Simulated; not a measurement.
# CH3F (SMILES CF): MRCISD+Q(2,4)/cc-pV(D+d)Z (sfX2C)

What is the energy change on altering one bond length of CH3F at MRCISD+Q(2,4)/cc-pV(D+d)Z (sfX2C)? 

The calculation is run with an electronic-structure code.

**What is known from experiment.**

The species is fluoromethane, a symmetric top of C₃ᵥ symmetry, and most of the values are compiled ones from reference works. The compiled geometry has a C–F bond of 1.383 Å, a C–H bond of 1.100 Å and an H–C–H angle of 110.6° [6]; a rounded C–F length of 139 pm is also tabulated [10]. Hard X-ray diffraction on the fluid near and above its critical point gave a C–F distance of 1.416 ± 0.008 Å, independent of density [9]. This distance, called an equilibrium one in the source, comes from a Debye-equation fit with a separate displacement parameter [9]. It exceeds the compiled 1.383 Å by 0.033 Å, about four times its stated uncertainty, and is unusually long for this molecule, so it is a poor reference for the free-molecule geometry. The rotational constant B, perpendicular to the symmetry axis, is 25536.12 MHz [8]. An older microwave value of 0.851204 cm⁻¹ [7] is about 0.07% lower on conversion; the former is preferred because it matches the well-established ground-state constant.

The C–F stretch ν₃ of the isolated monomer lies at 1048.6 cm⁻¹ in the infrared [13]. An older compiled value puts the CH₃ deformation ν₂ at 1468 cm⁻¹ [14], but this figure is closer to the degenerate deformation ν₅, which lies slightly above ν₂, so the assignment is doubtful. The electric dipole moment is given as 6.19 × 10⁻³⁰ C m [1], 1.85 D [2] and 1.858 D [3], which agree to within 0.01 D. The mean static polarisability, from the dielectric constant, is 3.30 × 10⁻⁴⁰ C² m² J⁻¹ [1].

Photoelectron spectroscopy gives an adiabatic ionisation energy of 12.54 eV and a vertical one of 13.05 eV for the 2e orbital [4]; another compilation has 12.47 eV for the first ionisation energy [5]. The vertical value is the one to set beside a calculation at the fixed geometry of the neutral molecule. Core-level binding energies from X-ray photoelectron spectroscopy are 293.6 ± 0.2 eV for C 1s and 692.4 ± 0.2 eV for F 1s [11]. The proton affinity is 598.9 kJ/mol [12], and the C–F bond strength, for dissociation into CH₃ and F, is 460 kJ/mol [10]. Relative to a static calculation, anharmonicity lowers the C–F stretch by roughly 20–30 cm⁻¹, zero-point energy lowers the bond strength by roughly 25 kJ/mol, and the dielectric polarisability includes a positive vibrational part beyond the electronic one.

The compiled ¹H NMR shifts of the methyl protons are 4.26 ppm [18], 4.3 ppm [17] and 4.5 ppm [16], and the geminal ²J(H–H) coupling is −9.6 Hz [15]; these are suited only to coarse comparison.

Sources

[1] a printed reference work, on molecular polarisabilities and hyperpolarisabilities of small molecules
[2] a printed reference work, on gas-phase electric dipole moments of small molecules
[3] a printed reference work, on permittivity and dipole moments of gases
[4] a printed reference work, on ionization energies of small gas-phase molecules
[5] a printed reference work, on gas-phase proton affinities and ionisation energies
[6] a printed reference work, on calculated and experimental geometries of small molecules
[7] a printed reference work, on microwave rotational spectroscopy of symmetric top molecules
[8] a printed reference work, on rotational energy levels of symmetric rotor molecules
[9] "The structure of fluid trifluoromethane and methylfluoride" (2000, arXiv:cond-mat/0006157)
[10] a printed reference work, on naming, properties and preparation of alkyl halides
[11] a printed reference work, on core-level binding energies of small gas molecules
[12] a printed reference work, on gas-phase proton affinities of small molecules
[13] a printed reference work, on infrared predissociation spectroscopy of size-selected molecular clusters
[14] a printed reference work, on photoelectron spectra of fluoromethanes and halogenated ethane
[15] a printed reference work, on geminal proton coupling constants in NMR spectroscopy
[16] a printed reference work, on proton NMR chemical shifts of organic groups
[17] a printed reference work, on proton NMR shifts, units and azeotrope tables
[18] a printed reference work, on proton NMR chemical shifts and substituent effects

The runs below aren't set against these values.

## (1) The structure to begin with

CH3F: 5 atoms, total charge 0, spin state singlet. SMILES: `CF`. The shape is that of a PBE0-D4/def2-TZVP optimisation.

Bond lengths: C1–F2 1.376 Å, C1–H3 1.092 Å, C1–H4 1.092 Å, C1–H5 1.092 Å. Angles: F2–C1–H3 109.1°, F2–C1–H4 109.1°, F2–C1–H5 109.1°, H3–C1–H4 109.9°, H3–C1–H5 109.9°, H4–C1–H5 109.9°.

## (2) The energy at MRCISD+Q(2,4)/cc-pV(D+d)Z (sfX2C)

File molecule.yaml:

```yaml
crystal:
  periodic: [false, false, false]
  atoms:
    - {symbol: C, position_ang: [-0.050700, 0.032900, 0.007800]}
    - {symbol: F, position_ang: [1.094100, -0.710500, -0.168600]}
    - {symbol: H, position_ang: [-0.918700, -0.626900, -0.058000]}
    - {symbol: H, position_ang: [-0.104800, 0.796000, -0.772000]}
    - {symbol: H, position_ang: [-0.019800, 0.508500, 0.990700]}
basis:
  gaussian: {orbitals: cc-pV_D+d_Z.json}
hamiltonian: {pseudopotentials: {relativity: scalar}}
correlation:
  method: fic_mrcisd_q
  active_space: {window: {electrons: 2, orbitals: 4}, states: [{multiplicity: 1, weights: [1]}]}
output: {orbitals: {seedname: orbitals}}
```

The basis set cc-pV(D+d)Z is read from a file made from the Basis Set Exchange's data (not shown).

Run with:

```
$ dft run molecule.yaml --threads 1 --pin off --max-ram 2610MiB --events-out events.jsonl --progress --plain --runs-dir runs
```

Output:

```text
Warning: RAYON_NUM_THREADS=1 ignored (pool sized by the plan → 1); use --threads N
Functional definition: HF
  name "HF"
[...]
386 factors; integrals over basis functions are off by at most 1.2e-3 eV
[...]
mean field -3786.18947866 eV, -139.1398969694 hartree, gradient 1.1e-6 eV, S^2 0.000000; 0 other end points of the search recorded, 0 dependent functions left out
reference -3786.18947866 eV, -139.1398969694 hartree; 9, 9 occupied and 34, 34 virtual orbitals, 386 factors
state -3786.96076535 eV, -139.1682412324 hartree
contracted CI cycle   1: correlation 0.00000000 eV, 0.0000000000 hartree, residual 3.34e1 eV
contracted CI cycle   2: correlation -7.98848832 eV, -0.2935715308 hartree, residual 6.27e0 eV
contracted CI cycle   3: correlation -8.31455575 eV, -0.3055542881 hartree, residual 1.88e0 eV
contracted CI cycle   4: correlation -8.34595288 eV, -0.3067081112 hartree, residual 6.55e-1 eV
contracted CI cycle   5: correlation -8.34964350 eV, -0.3068437392 hartree, residual 2.30e-1 eV
contracted CI cycle   6: correlation -8.35012514 eV, -0.3068614391 hartree, residual 7.40e-2 eV
contracted CI cycle   7: correlation -8.35017369 eV, -0.3068632231 hartree, residual 2.61e-2 eV
contracted CI cycle   8: correlation -8.35017939 eV, -0.3068634325 hartree, residual 9.18e-3 eV
contracted CI cycle   9: correlation -8.35018012 eV, -0.3068634596 hartree, residual 3.28e-3 eV
contracted CI cycle  10: correlation -8.35018022 eV, -0.3068634631 hartree, residual 1.11e-3 eV
state -3786.96076535 eV, -139.1682412324 hartree; corrected -3795.98101713 eV, -139.4997293712 hartree
state -3786.88470518 eV, -139.1654460727 hartree
contracted CI cycle   1: correlation 0.00000000 eV, 0.0000000000 hartree, residual 3.40e1 eV
contracted CI cycle   2: correlation -8.14653757 eV, -0.2993797336 hartree, residual 4.78e0 eV
contracted CI cycle   3: correlation -8.39621984 eV, -0.3085553880 hartree, residual 1.48e0 eV
contracted CI cycle   4: correlation -8.41984707 eV, -0.3094236727 hartree, residual 4.80e-1 eV
contracted CI cycle   5: correlation -8.42262824 eV, -0.3095258787 hartree, residual 1.69e-1 eV
contracted CI cycle   6: correlation -8.42294565 eV, -0.3095375435 hartree, residual 5.62e-2 eV
contracted CI cycle   7: correlation -8.42298321 eV, -0.3095389238 hartree, residual 1.84e-2 eV
contracted CI cycle   8: correlation -8.42298690 eV, -0.3095390593 hartree, residual 5.79e-3 eV
contracted CI cycle   9: correlation -8.42298727 eV, -0.3095390728 hartree, residual 2.00e-3 eV
contracted CI cycle  10: correlation -8.42298731 eV, -0.3095390744 hartree, residual 5.84e-4 eV
state -3786.88470518 eV, -139.1654460727 hartree; corrected -3795.97271965 eV, -139.4994244443 hartree
state -3786.96076535 eV, -139.1682412324 hartree; corrected -3795.98101713 eV, -139.4997293712 hartree
Total energy: -3795.98101713 eV, -139.4997293712 hartree
Relativity: scalar
```

Wall time 3.3 s (1 thread of Intel Xeon 6975P-C (Granite Rapids), shared host).

## (3) The distorted shape at the same level

File molecule.yaml:

```yaml
crystal:
  periodic: [false, false, false]
  atoms:
    - {symbol: C, position_ang: [-0.097050, -0.680504, -1.466558]}
    - {symbol: F, position_ang: [1.047750, -1.423904, -1.642958]}
    - {symbol: H, position_ang: [-0.965050, -1.340304, -1.532358]}
    - {symbol: H, position_ang: [-0.151150, 0.082596, -2.246358]}
    - {symbol: H, position_ang: [-0.019800, 0.508500, 0.990700]}
basis:
  gaussian: {orbitals: cc-pV_D+d_Z.json}
hamiltonian: {pseudopotentials: {relativity: scalar}}
correlation:
  method: fic_mrcisd_q
  active_space: {window: {electrons: 2, orbitals: 4}, states: [{multiplicity: 1, weights: [1]}]}
output: {orbitals: {seedname: orbitals}}
```

The basis set cc-pV(D+d)Z is read from a file made from the Basis Set Exchange's data (not shown).

Run with:

```
$ dft run molecule.yaml --threads 1 --pin off --max-ram 2610MiB --events-out events.jsonl --progress --plain --runs-dir runs
```

Output, shortened:

```text
Warning: RAYON_NUM_THREADS=1 ignored (pool sized by the plan → 1); use --threads N
Functional definition: HF
  name "HF"
[...]
390 factors; integrals over basis functions are off by at most 9.7e-4 eV
[...]
mean field -3779.45762584 eV, -138.8925059411 hartree, gradient 9.2e-7 eV, S^2 0.000000; 0 other end points of the search recorded, 0 dependent functions left out; unrestricted orbitals would lower it
reference -3779.45762584 eV, -138.8925059411 hartree; 9, 9 occupied and 34, 34 virtual orbitals, 390 factors
state -3782.51449503 eV, -139.0048438118 hartree
contracted CI cycle   1: correlation 0.00000000 eV, 0.0000000000 hartree, residual 3.36e1 eV
contracted CI cycle   2: correlation -8.09976254 eV, -0.2976607833 hartree, residual 4.50e0 eV
contracted CI cycle   3: correlation -8.32394031 eV, -0.3058991641 hartree, residual 1.36e0 eV
contracted CI cycle   4: correlation -8.34453497 eV, -0.3066560040 hartree, residual 3.86e-1 eV
contracted CI cycle   5: correlation -8.34683356 eV, -0.3067404757 hartree, residual 1.43e-1 eV
contracted CI cycle   6: correlation -8.34710253 eV, -0.3067503601 hartree, residual 5.47e-2 eV
contracted CI cycle   7: correlation -8.34714333 eV, -0.3067518593 hartree, residual 2.06e-2 eV
contracted CI cycle   8: correlation -8.34714850 eV, -0.3067520494 hartree, residual 6.65e-3 eV
contracted CI cycle   9: correlation -8.34714902 eV, -0.3067520687 hartree, residual 2.29e-3 eV
contracted CI cycle  10: correlation -8.34714908 eV, -0.3067520709 hartree, residual 7.17e-4 eV
state -3782.51449503 eV, -139.0048438118 hartree; corrected -3791.54958060 eV, -139.3368770826 hartree
Total energy: -3791.54958060 eV, -139.3368770826 hartree
Relativity: scalar
```

Run time: 0.95 s. Hardware: 1 thread of Intel Xeon 6975P-C (Granite Rapids), shared host.

## (4) What came out

Level: MRCISD+Q(2,4)/cc-pV(D+d)Z (sfX2C).

```
                                                         quantity          value
                                        first shape: total energy  -139.49973 Eh
                                    distorted shape: total energy  -139.33688 Eh
energy change with the C1–H5 bond stretched from 1.092 to 2.731 Å       4.431 eV
```

With the C1–H5 bond stretched from 1.092 to 2.731 Å the energy rises by 4.43 eV (102 kcal/mol). The first shape isn't relaxed at this level, so the change isn't measured from a minimum. The restricted solution (distorted shape) is unstable to spin breaking: an unrestricted one lies lower.
